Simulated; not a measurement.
# SrO: two normal modes frozen in, part 2 of 3

How does the energy of SrO (Fm-3m, No. 225; 4 atoms in the cell) change over two coordinates at once? A grid of runs gives the map.

DFT PBE, scalar-relativistic, plane waves, PAW.

## (4) Reference run: the relaxed cell repeated 2 times

Contents of input.yaml:

```yaml
crystal:
  lattice:
    - [0.0, -2.5975079636, -2.5975079636]
    - [-2.5975079636, 0.0, -2.5975079636]
    - [2.5975079636, 2.5975079636, -5.1950159271]
  atoms:
    - { symbol: Sr, position: [0.0, 0.0, 0.0] }
    - { symbol: Sr, position: [0.5, 0.5, 0.5] }
    - { symbol: O, position: [0.75, 0.75, 0.75] }
    - { symbol: O, position: [0.25, 0.25, 0.25] }
basis:
  ecutwfc: 520.0
kpoints:
  mp_grid: { grid: [9, 9, 8] }
hamiltonian:
  xc: pbe
scf:
  occupations: { method: gaussian, width: 0.05 }
output:
  forces: true
  stress: true
  eigenvalues: true
  write_density: true
  write_potential: true
  elf: true
  volumetric_format: npy
```

The run is started by

```bash
dft run input.yaml --threads 1 --pin off --max-ram 2048MiB --backend cpu --events-out ev --progress --plain --runs-dir out
```

Log, shortened:

```text
Warning: crystal.symmetry: narrowed to the stabiliser of the k-point mesh — unitary ops 24 → 8; excluded 16 operations that carry a point of the 9×9×8 mesh (shift [0, 0, 0]) off the mesh (the run samples exactly the mesh kpoints.mp_grid names, as under crystal.symmetry.detect: false, and [...]
Warning: RAYON_NUM_THREADS=1 ignored (pool sized by the plan → 1); use --threads N
[...]
Pseudopotentials: kind: paw
Pseudopotential: Sr, paw, valence charge 10, recommended cutoff 420 eV (normal), Sr.paw
Pseudopotential: O, paw, valence charge 6, recommended cutoff 420 eV (normal), O.paw
[...]
  atom   2  Sr     0.00000000     0.00000000     0.00000000
  atom   3  O      0.00000000    -0.00000000     0.00000000
  atom   4  O      0.00000000    -0.00000000     0.00000000
[...]
--- Stress (GPa, compression-positive) ---
       -0.004756      -0.000007      -0.000003
       -0.000007      -0.004756      -0.000003
       -0.000003      -0.000003      -0.004757
  P = ⅓ Tr σ = -0.0048 GPa (-0.048 kbar)
--- Band table (eV; the first three rows and the last of 185) ---
  k-point 0: bands = ["-24.8128", "-24.6920", "-8.8763", "-7.4189", "-6.5584", "-6.5584", "-6.4823", "-6.4823", "-6.4823", "-5.3297", "5.5189", "6.5511", "6.5511", "7.6049", "7.6050", "7.6050", "11.3954", "13.7944", "13.7944", "13.7944"]
[...]
```

Run time: 24 s. Hardware: 1 thread of Arm Neoverse V1, shared host; peak memory 0.51 GiB.

Density in a lattice plane of the grid's cell (edges 3.67 and 6.36 Å, at 0.000 of the third edge), which holds Sr.

Values in e/Å³, 12 rows by 6 columns:
```
2.50 1.92 0.26 0.10 0.12 0.88
0.46 0.45 0.17 0.27 0.27 0.18
0.07 0.06 0.12 0.47 0.72 0.23
0.07 0.03 0.07 0.27 0.57 0.27
0.06 0.03 0.04 0.10 0.19 0.15
0.05 0.06 0.06 0.05 0.06 0.06
0.06 0.15 0.19 0.10 0.04 0.03
0.07 0.27 0.57 0.27 0.07 0.03
0.07 0.23 0.72 0.47 0.12 0.06
0.46 0.18 0.27 0.27 0.17 0.45
2.50 0.88 0.12 0.10 0.26 1.92
1.05 2.31 0.21 0.05 0.21 2.31
```
Columns run along the first of these edges and rows up along the second, over one cell in 6 and 12 even steps from the bottom left corner. Atoms in the plane (fractional): Sr at (0.00, 0.00).

ELF in the same plane.

Ten even steps from ' ' (0.00) to '@' (0.85):
```
==++@@@@##..        --%%@@##
@@@@@@@@++....::--....--%%@@
%%@@%%**::..::++**++--..::++
::----..  ..++##%%%%##==....
        ..--**%%@@@@%%##++..
..      ..--**##%%%%%%%%**==
..        ::==++**####**++==
..          ..::----------::
                ..........  
                            
    ..........              
..::----------::..          
..==++**####**++==::        
..==**%%%%%%%%##**--..      
  ..++##%%@@@@%%**--..      
::....==##%%%%##++..  ..----
%%++::..--++**++::..::**%%@@
@@@@%%--....--::....++@@@@@@
==##@@%%--        ..##@@@@++
  ::%%@@**..      ..**@@%%::
```
Columns run along the first of these edges and rows up along the second, over one cell in 14 and 20 even steps from the bottom left corner. Atoms in the plane (fractional): Sr at (0.00, 0.00).

Both are smooth fields of the valence electrons: close to the nuclei they are not physical.

Outside the cores ELF peaks at 0.83 in the shell around O, 0.6 Å from O.

## (5) Harmonic modes of this cell

input.yaml, as its differences from that of step 4:

```diff
@@ -19,8 +19,8 @@
 output:
-  forces: true
-  stress: true
   eigenvalues: true
-  write_density: true
-  write_potential: true
-  elf: true
-  volumetric_format: npy
+phonons:
+  method: fd
+  supercell: [1, 1, 1]
+  amplitude: 0.02
+  eigenvectors: true
+  dielectric: false
```

The run is started by

```bash
dft run input.yaml --threads 1 --pin off --max-ram 2048MiB --backend cpu --events-out ev --progress --plain --runs-dir out
```

Log, shortened:

```text
Warning: crystal.symmetry: narrowed to the stabiliser of the k-point mesh — unitary ops 24 → 8; excluded 16 operations that carry a point of the 9×9×8 mesh (shift [0, 0, 0]) off the mesh (the run samples exactly the mesh kpoints.mp_grid names, as under crystal.symmetry.detect: false, and [...]
Warning: RAYON_NUM_THREADS=1 ignored (pool sized by the plan → 1); use --threads N
[...]
Pseudopotentials: kind: paw
Pseudopotential: Sr, paw, valence charge 10, recommended cutoff 420 eV (normal), Sr.paw
Pseudopotential: O, paw, valence charge 6, recommended cutoff 420 eV (normal), O.paw
[...]
  symmetry images taken by strict's conditions (phonons.symmetry_images: auto; settled by no image being taken that strict refuses)
  ASR residual: 4.402e-4 → 0.000e0 eV/Å²; symmetrization residual: 1.645e-4 eV/Å²
  largest component of a force at the reference: 7.9e-31 eV/Å
  ASR residual per site (eV/Å²): 4.40e-4 4.40e-4 1.86e-4 1.86e-4
  Γ frequencies (cm⁻¹): 0.00 0.00 0.00 98.65 98.65 189.86 189.87 189.87 222.69 257.04 257.04 412.65
  density of states and harmonic sums: on the 20×20×11 q-mesh, interpolated from the force constants of a 1×1×1 supercell (no non-analytic term)
  largest difference from the sums on the solved wave vectors: F 5.46e-1 eV, S 8.04e-4 and C_V 2.58e-4 eV/K
[...]
```

It took 3.1 min on 1 thread of Arm Neoverse V1, shared host; peak memory 0.89 GiB.

The modes, lowest first (cm⁻¹, without the LO–TO term): 1: 0, 2: 0, 3: 0, 4: 99, 5: 99, 6: 190, 7: 190, 8: 190, 9: 223, 10: 257, 11: 257, 12: 413. The cell doubles the primitive one, so its zone centre also holds the primitive cell's point q = (0, 0, 1/2). Three modes near zero are the rigid translations.

## (6) Plan of the scan

The energy is mapped over two normal modes frozen in (zone-centre modes of the cell shown, which folds in the wave vector (0, 0, 1/2) of the primitive cell).

The axes are (1) amplitude of mode 6 (190 cm⁻¹), largest displacement: 5 values from −0.155 Å; (2) amplitude of mode 10 (257 cm⁻¹), largest displacement: 5 values from −0.278 Å.

Nothing else is relaxed (the cell and all other modes fixed). Energies count from the relaxed high-symmetry cell. Points are written as (first, second).

The patterns, per unit of each coordinate (Å):

```csv
atom,x1,y1,z1,x2,y2,z2
Sr1,-0.183,0.000,0.000,0.000,0.000,0.000
Sr2,-0.183,0.000,0.000,0.000,0.000,0.000
O3,1.000,0.000,0.000,0.778,-0.604,0.174
O4,1.000,0.000,0.000,-0.778,0.604,-0.174
```

Below, 8 of the grid's runs; all are launched alike.

## (7) Point (−0.155 Å, 0.000 Å)

Contents of input.yaml:

```yaml
crystal:
  lattice:
    - [0.0, -2.5975079636, -2.5975079636]
    - [-2.5975079636, 0.0, -2.5975079636]
    - [2.5975079636, 2.5975079636, -5.1950159271]
  atoms:
    - { symbol: Sr, position: [0.0027239831, -0.0081719493, 0.0027239831] }
    - { symbol: Sr, position: [0.5027239831, 0.4918280507, 0.5027239831] }
    - { symbol: O, position: [0.7350818552, 0.7947544345, 0.7350818552] }
    - { symbol: O, position: [0.2350818552, 0.2947544345, 0.2350818552] }
basis:
  ecutwfc: 520.0
kpoints:
  mp_grid: { grid: [9, 9, 8] }
hamiltonian:
  xc: pbe
scf:
  occupations: { method: gaussian, width: 0.05 }
output:
  forces: true
  stress: true
  eigenvalues: true
```

The run is started by

```bash
dft run input.yaml --threads 1 --pin off --max-ram 2048MiB --backend cpu --events-out ev --progress --plain --runs-dir out
```

Log, shortened:

```text
Warning: crystal.symmetry: narrowed to the stabiliser of the k-point mesh — unitary ops 4 → 2; excluded 2 operations that carry a point of the 9×9×8 mesh (shift [0, 0, 0]) off the mesh (the run samples exactly the mesh kpoints.mp_grid names, as under crystal.symmetry.detect: false, and [...]
Warning: RAYON_NUM_THREADS=1 ignored (pool sized by the plan → 1); use --threads N
[...]
Pseudopotentials: kind: paw
Pseudopotential: Sr, paw, valence charge 10, recommended cutoff 420 eV (normal), Sr.paw
Pseudopotential: O, paw, valence charge 6, recommended cutoff 420 eV (normal), O.paw
[...]
  atom   2  Sr    -0.42233615     0.00000015    -0.00000005
  atom   3  O      0.42232844     0.00000018    -0.00000011
  atom   4  O      0.42232844     0.00000018    -0.00000011
[...]
--- Stress (GPa, compression-positive) ---
        2.977103       0.000002      -0.000011
        0.000002      -0.245844      -0.000003
       -0.000011      -0.000003      -0.245847
  P = ⅓ Tr σ = 0.8285 GPa (8.285 kbar)
--- Band table (eV; the first three rows and the last of 325) ---
  k-point 0: bands = ["-24.7888", "-24.6667", "-8.9145", "-7.5293", "-6.5497", "-6.5396", "-6.4595", "-6.4595", "-6.3743", "-5.2985", "5.5226", "6.5422", "6.5693", "7.5134", "7.5134", "7.5315", "11.3721", "13.8117", "13.9284", "13.9284"]
[...]
```

Wall time 55 s (1 thread of Arm Neoverse V1, shared host); peak memory 0.78 GiB.

That is 0.069 eV from the zero.

## (8) Point (0.000 Å, −0.278 Å)

Contents of input.yaml:

```yaml
crystal:
  lattice:
    - [0.0, -2.5975079636, -2.5975079636]
    - [-2.5975079636, 0.0, -2.5975079636]
    - [2.5975079636, 2.5975079636, -5.1950159271]
  atoms:
    - { symbol: Sr, position: [0.0, 0.0, 0.0] }
    - { symbol: Sr, position: [0.5, 0.5, 0.5] }
    - { symbol: O, position: [0.685407549, 0.8332678567, 0.7500000027] }
    - { symbol: O, position: [0.314592451, 0.1667321433, 0.2499999973] }
basis:
  ecutwfc: 520.0
kpoints:
  mp_grid: { grid: [9, 9, 8] }
hamiltonian:
  xc: pbe
scf:
  occupations: { method: gaussian, width: 0.05 }
output:
  forces: true
  stress: true
  eigenvalues: true
```

The run is started by

```bash
dft run input.yaml --threads 1 --pin off --max-ram 2048MiB --backend cpu --events-out ev --progress --plain --runs-dir out
```

Log, shortened:

```text
[...]
SCF converged after 6 iterations
Free energy (F): -8228.959831 eV
[...]
E sigma→0 (E₀):  -8228.959831 eV
Fermi energy:    9.354441 eV
[...]
--- Forces (eV/Å), atoms counted from 1 ---
  atom   1  Sr     0.00000000     0.00000000     0.00000000
  atom   2  Sr     0.00000000     0.00000000     0.00000000
  atom   3  O      0.92755394    -0.65058657     0.16295092
  atom   4  O     -0.92755394     0.65058657    -0.16295092
[...]
--- Stress (GPa, compression-positive) ---
        4.613778       1.394705      -0.581919
        1.394705       2.614048      -0.086567
       -0.581919      -0.086567       0.113718
  P = ⅓ Tr σ = 2.4472 GPa (24.472 kbar)
--- Band table (eV; the first three rows and the last of 325) ---
  k-point 0: bands = ["-24.7658", "-24.6397", "-9.0036", "-7.4570", "-6.5792", "-6.5549", "-6.4801", "-6.4399", "-6.4193", "-5.0684", "5.4868", "6.4933", "6.5356", "7.5931", "7.6189", "7.7153", "11.2413", "13.1629", "13.7852", "13.8142"]
[...]
```

Wall time 28 s (1 thread of Arm Neoverse V1, shared host); peak memory 0.67 GiB.

On the map this point reads 0.309 eV.

## (9) Changing settings: accuracy medium

input.yaml, as its differences from that of step 8:

```diff
@@ -20,3 +20,4 @@
   forces: true
+  eigenvalues: true
   stress: true
-  eigenvalues: true
+accuracy: medium
```

The run is started by

```bash
dft run input.yaml --threads 1 --pin off --max-ram 2048MiB --backend cpu --events-out ev --progress --plain --runs-dir out
```

Log, shortened:

```text
Warning: RAYON_NUM_THREADS=1 ignored (pool sized by the plan → 1); use --threads N
[...]
Pseudopotentials: kind: paw
Pseudopotential: Sr, paw, valence charge 10, recommended cutoff 420 eV (normal), Sr.paw
Pseudopotential: O, paw, valence charge 6, recommended cutoff 420 eV (normal), O.paw
Functional definition: PBE
[...]
Crystal: 4 atoms, lattice volume = 70.102 Å³
[...]
--- Stress (GPa, compression-positive) ---
        4.613778       1.394705      -0.581919
        1.394705       2.614048      -0.086567
       -0.581919      -0.086567       0.113718
  P = ⅓ Tr σ = 2.4472 GPa (24.472 kbar)
--- Band table (eV; the first three rows and the last of 325) ---
  k-point 0: bands = ["-24.7658", "-24.6397", "-9.0036", "-7.4570", "-6.5792", "-6.5549", "-6.4801", "-6.4399", "-6.4193", "-5.0684", "5.4868", "6.4933", "6.5356", "7.5931", "7.6189", "7.7153", "11.2413", "13.1629", "13.7852", "13.8142"]
[...]
```

Run time: 27 s. Hardware: 1 thread of Arm Neoverse V1, shared host; peak memory 0.67 GiB.

```csv
run,ending,energy change,pressure (GPa),gap (eV),force (eV/Å),cycles,time
step 8,converged,0,2.4,3.28,1.14,6,28 s
variant,converged,0.0 meV/atom,2.4,3.28,1.14,6,27 s
```

The changed keys (accuracy) make no visible difference here (energy 0.0 meV/atom).

## (10) The run at (−0.155 Å, −0.278 Å)

Contents of input.yaml:

```yaml
crystal:
  lattice:
    - [0.0, -2.5975079636, -2.5975079636]
    - [-2.5975079636, 0.0, -2.5975079636]
    - [2.5975079636, 2.5975079636, -5.1950159271]
  atoms:
    - { symbol: Sr, position: [0.0027239831, -0.0081719493, 0.0027239831] }
    - { symbol: Sr, position: [0.5027239831, 0.4918280507, 0.5027239831] }
    - { symbol: O, position: [0.6704894042, 0.8780222912, 0.7350818579] }
    - { symbol: O, position: [0.2996743061, 0.2114865778, 0.2350818525] }
basis:
  ecutwfc: 520.0
kpoints:
  mp_grid: { grid: [9, 9, 8] }
hamiltonian:
  xc: pbe
scf:
  occupations: { method: gaussian, width: 0.05 }
output:
  forces: true
  stress: true
  eigenvalues: true
```

The run is started by

```bash
dft run input.yaml --threads 1 --pin off --max-ram 2048MiB --backend cpu --events-out ev --progress --plain --runs-dir out
```

Log, shortened:

```text
Warning: RAYON_NUM_THREADS=1 ignored (pool sized by the plan → 1); use --threads N
[...]
Pseudopotentials: kind: paw
Pseudopotential: Sr, paw, valence charge 10, recommended cutoff 420 eV (normal), Sr.paw
Pseudopotential: O, paw, valence charge 6, recommended cutoff 420 eV (normal), O.paw
Functional definition: PBE
[...]
Crystal: 4 atoms, lattice volume = 70.102 Å³
[...]
--- Stress (GPa, compression-positive) ---
        8.314756       1.514777      -0.586876
        1.514777       2.342496      -0.131979
       -0.586876      -0.131979      -0.049186
  P = ⅓ Tr σ = 3.5360 GPa (35.360 kbar)
--- Band table (eV; the first three rows and the last of 325) ---
  k-point 0: bands = ["-24.7470", "-24.6074", "-9.0809", "-7.5914", "-6.5668", "-6.5171", "-6.4363", "-6.4041", "-6.3354", "-5.0034", "5.4884", "6.4765", "6.5486", "7.5068", "7.5279", "7.6415", "11.2237", "13.1960", "13.8919", "13.9303"]
[...]
```

Wall time 58 s (1 thread of Arm Neoverse V1, shared host); peak memory 0.78 GiB.

That is 0.430 eV from the zero.

## (11) The run at (−0.077 Å, −0.278 Å)

Contents of input.yaml:

```yaml
crystal:
  lattice:
    - [0.0, -2.5975079636, -2.5975079636]
    - [-2.5975079636, 0.0, -2.5975079636]
    - [2.5975079636, 2.5975079636, -5.1950159271]
  atoms:
    - { symbol: Sr, position: [0.0013619915, -0.0040859746, 0.0013619915] }
    - { symbol: Sr, position: [0.5013619915, 0.4959140254, 0.5013619915] }
    - { symbol: O, position: [0.6779484766, 0.8556450739, 0.7425409303] }
    - { symbol: O, position: [0.3071333786, 0.1891093606, 0.2425409249] }
basis:
  ecutwfc: 520.0
kpoints:
  mp_grid: { grid: [9, 9, 8] }
hamiltonian:
  xc: pbe
scf:
  occupations: { method: gaussian, width: 0.05 }
output:
  forces: true
  stress: true
  eigenvalues: true
```

The run is started by

```bash
dft run input.yaml --threads 1 --pin off --max-ram 2048MiB --backend cpu --events-out ev --progress --plain --runs-dir out
```

Log, shortened:

```text
[...]
SCF converged after 7 iterations
Free energy (F): -8228.931538 eV
[...]
E sigma→0 (E₀):  -8228.931538 eV
Fermi energy:    9.345562 eV
[...]
--- Forces (eV/Å), atoms counted from 1 ---
  atom   1  Sr     0.07080746    -0.02507203    -0.00303134
  atom   2  Sr    -0.70208039    -0.07147622     0.03644584
  atom   3  O      1.31540414    -0.58803184     0.14140530
  atom   4  O     -0.68413677     0.68457754    -0.17482038
[...]
--- Stress (GPa, compression-positive) ---
        5.524230       1.422161      -0.582082
        1.422161       2.539767      -0.098245
       -0.582082      -0.098245       0.067854
  P = ⅓ Tr σ = 2.7106 GPa (27.106 kbar)
--- Band table (eV; the first three rows and the last of 325) ---
  k-point 0: bands = ["-24.7605", "-24.6321", "-9.0218", "-7.4937", "-6.5758", "-6.5447", "-6.4632", "-6.4256", "-6.4071", "-5.0536", "5.4874", "6.4896", "6.5386", "7.5711", "7.5958", "7.6959", "11.2369", "13.1717", "13.8166", "13.8409"]
[...]
```

Wall time 55 s (1 thread of Arm Neoverse V1, shared host); peak memory 0.78 GiB.

On the map this point reads 0.337 eV.

## (12) Point (0.000 Å, −0.139 Å)

Contents of input.yaml:

```yaml
crystal:
  lattice:
    - [0.0, -2.5975079636, -2.5975079636]
    - [-2.5975079636, 0.0, -2.5975079636]
    - [2.5975079636, 2.5975079636, -5.1950159271]
  atoms:
    - { symbol: Sr, position: [0.0, 0.0, 0.0] }
    - { symbol: Sr, position: [0.5, 0.5, 0.5] }
    - { symbol: O, position: [0.7177037745, 0.7916339283, 0.7500000013] }
    - { symbol: O, position: [0.2822962255, 0.2083660717, 0.2499999987] }
basis:
  ecutwfc: 520.0
kpoints:
  mp_grid: { grid: [9, 9, 8] }
hamiltonian:
  xc: pbe
scf:
  occupations: { method: gaussian, width: 0.05 }
output:
  forces: true
  stress: true
  eigenvalues: true
```

The run is started by

```bash
dft run input.yaml --threads 1 --pin off --max-ram 2048MiB --backend cpu --events-out ev --progress --plain --runs-dir out
```

Log, shortened:

```text
Warning: RAYON_NUM_THREADS=1 ignored (pool sized by the plan → 1); use --threads N
[...]
Pseudopotentials: kind: paw
Pseudopotential: Sr, paw, valence charge 10, recommended cutoff 420 eV (normal), Sr.paw
Pseudopotential: O, paw, valence charge 6, recommended cutoff 420 eV (normal), O.paw
Functional definition: PBE
[...]
Crystal: 4 atoms, lattice volume = 70.102 Å³
[...]
--- Stress (GPa, compression-positive) ---
        1.122143       0.328533      -0.147759
        0.328533       0.655693      -0.023013
       -0.147759      -0.023013       0.027102
  P = ⅓ Tr σ = 0.6016 GPa (6.016 kbar)
--- Band table (eV; the first three rows and the last of 325) ---
  k-point 0: bands = ["-24.8009", "-24.6790", "-8.9077", "-7.4286", "-6.5669", "-6.5609", "-6.4821", "-6.4707", "-6.4623", "-5.2627", "5.5108", "6.5364", "6.5473", "7.6023", "7.6088", "7.6315", "11.3570", "13.5650", "13.7899", "13.7985"]
[...]
```

Wall time 29 s (1 thread of Arm Neoverse V1, shared host); peak memory 0.67 GiB.

Energy on the map's scale: 0.076 eV.

## (13) Changing settings: ecutwfc 36.7 Ry

input.yaml, as its differences from that of step 12:

```diff
@@ -11,3 +11,3 @@
 basis:
-  ecutwfc: 520.0
+  ecutwfc: "36.7 Ry"
 kpoints:
@@ -20,3 +20,3 @@
   forces: true
+  eigenvalues: true
   stress: true
-  eigenvalues: true
```

The run is started by

```bash
dft run input.yaml --threads 1 --pin off --max-ram 2048MiB --backend cpu --events-out ev --progress --plain --runs-dir out
```

Log, shortened:

```text
Warning: RAYON_NUM_THREADS=1 ignored (pool sized by the plan → 1); use --threads N
[...]
Pseudopotentials: kind: paw
Pseudopotential: Sr, paw, valence charge 10, recommended cutoff 420 eV (normal), Sr.paw
Pseudopotential: O, paw, valence charge 6, recommended cutoff 420 eV (normal), O.paw
Functional definition: PBE
[...]
Crystal: 4 atoms, lattice volume = 70.102 Å³
[...]
--- Stress (GPa, compression-positive) ---
        1.122757       0.328556      -0.147759
        0.328556       0.656267      -0.023008
       -0.147759      -0.023008       0.027612
  P = ⅓ Tr σ = 0.6022 GPa (6.022 kbar)
--- Band table (eV; the first three rows and the last of 325) ---
  k-point 0: bands = ["-24.8009", "-24.6790", "-8.9077", "-7.4286", "-6.5669", "-6.5609", "-6.4821", "-6.4707", "-6.4623", "-5.2627", "5.5108", "6.5364", "6.5473", "7.6023", "7.6088", "7.6315", "11.3570", "13.5650", "13.7899", "13.7985"]
[...]
```

Wall time 27 s (1 thread of Arm Neoverse V1, shared host); peak memory 0.65 GiB.

```csv
run,ending,energy change,pressure (GPa),gap (eV),force (eV/Å),cycles,time
step 12,converged,0,0.6,3.36,0.55,7,29 s
variant,converged,0.0 meV/atom,0.6,3.36,0.55,7,27 s
```

Changing the cutoff leaves the energy as it was (0.0 meV/atom).

## (14) Grid point (−0.155 Å, −0.139 Å)

Contents of input.yaml:

```yaml
crystal:
  lattice:
    - [0.0, -2.5975079636, -2.5975079636]
    - [-2.5975079636, 0.0, -2.5975079636]
    - [2.5975079636, 2.5975079636, -5.1950159271]
  atoms:
    - { symbol: Sr, position: [0.0027239831, -0.0081719493, 0.0027239831] }
    - { symbol: Sr, position: [0.5027239831, 0.4918280507, 0.5027239831] }
    - { symbol: O, position: [0.7027856297, 0.8363883628, 0.7350818565] }
    - { symbol: O, position: [0.2673780807, 0.2531205062, 0.2350818538] }
basis:
  ecutwfc: 520.0
kpoints:
  mp_grid: { grid: [9, 9, 8] }
hamiltonian:
  xc: pbe
scf:
  occupations: { method: gaussian, width: 0.05 }
output:
  forces: true
  stress: true
  eigenvalues: true
```

The run is started by

```bash
dft run input.yaml --threads 1 --pin off --max-ram 2048MiB --backend cpu --events-out ev --progress --plain --runs-dir out
```

Log, shortened:

```text
[...]
SCF converged after 6 iterations
Free energy (F): -8229.111589 eV
[...]
E sigma→0 (E₀):  -8229.111589 eV
Fermi energy:    9.273849 eV
[...]
--- Forces (eV/Å), atoms counted from 1 ---
  atom   1  Sr    -0.10732275    -0.00029000    -0.01040781
  atom   2  Sr    -0.88097551    -0.04606958     0.02682368
  atom   3  O      1.06569745    -0.27728213     0.07321631
  atom   4  O     -0.07732870     0.32363397    -0.08962387
[...]
--- Stress (GPa, compression-positive) ---
        4.288582       0.355253      -0.147060
        0.355253       0.403702      -0.034750
       -0.147060      -0.034750      -0.193552
  P = ⅓ Tr σ = 1.4996 GPa (14.996 kbar)
--- Band table (eV; the first three rows and the last of 325) ---
  k-point 0: bands = ["-24.7778", "-24.6521", "-8.9559", "-7.5458", "-6.5556", "-6.5355", "-6.4519", "-6.4446", "-6.3662", "-5.2219", "5.5139", "6.5254", "6.5638", "7.5128", "7.5186", "7.5558", "11.3347", "13.5857", "13.8828", "13.9253"]
[...]
```

Run time: 52 s. Hardware: 1 thread of Arm Neoverse V1, shared host; peak memory 0.78 GiB.

Energy on the map's scale: 0.157 eV.

(Part 2 of 3 ends here.)
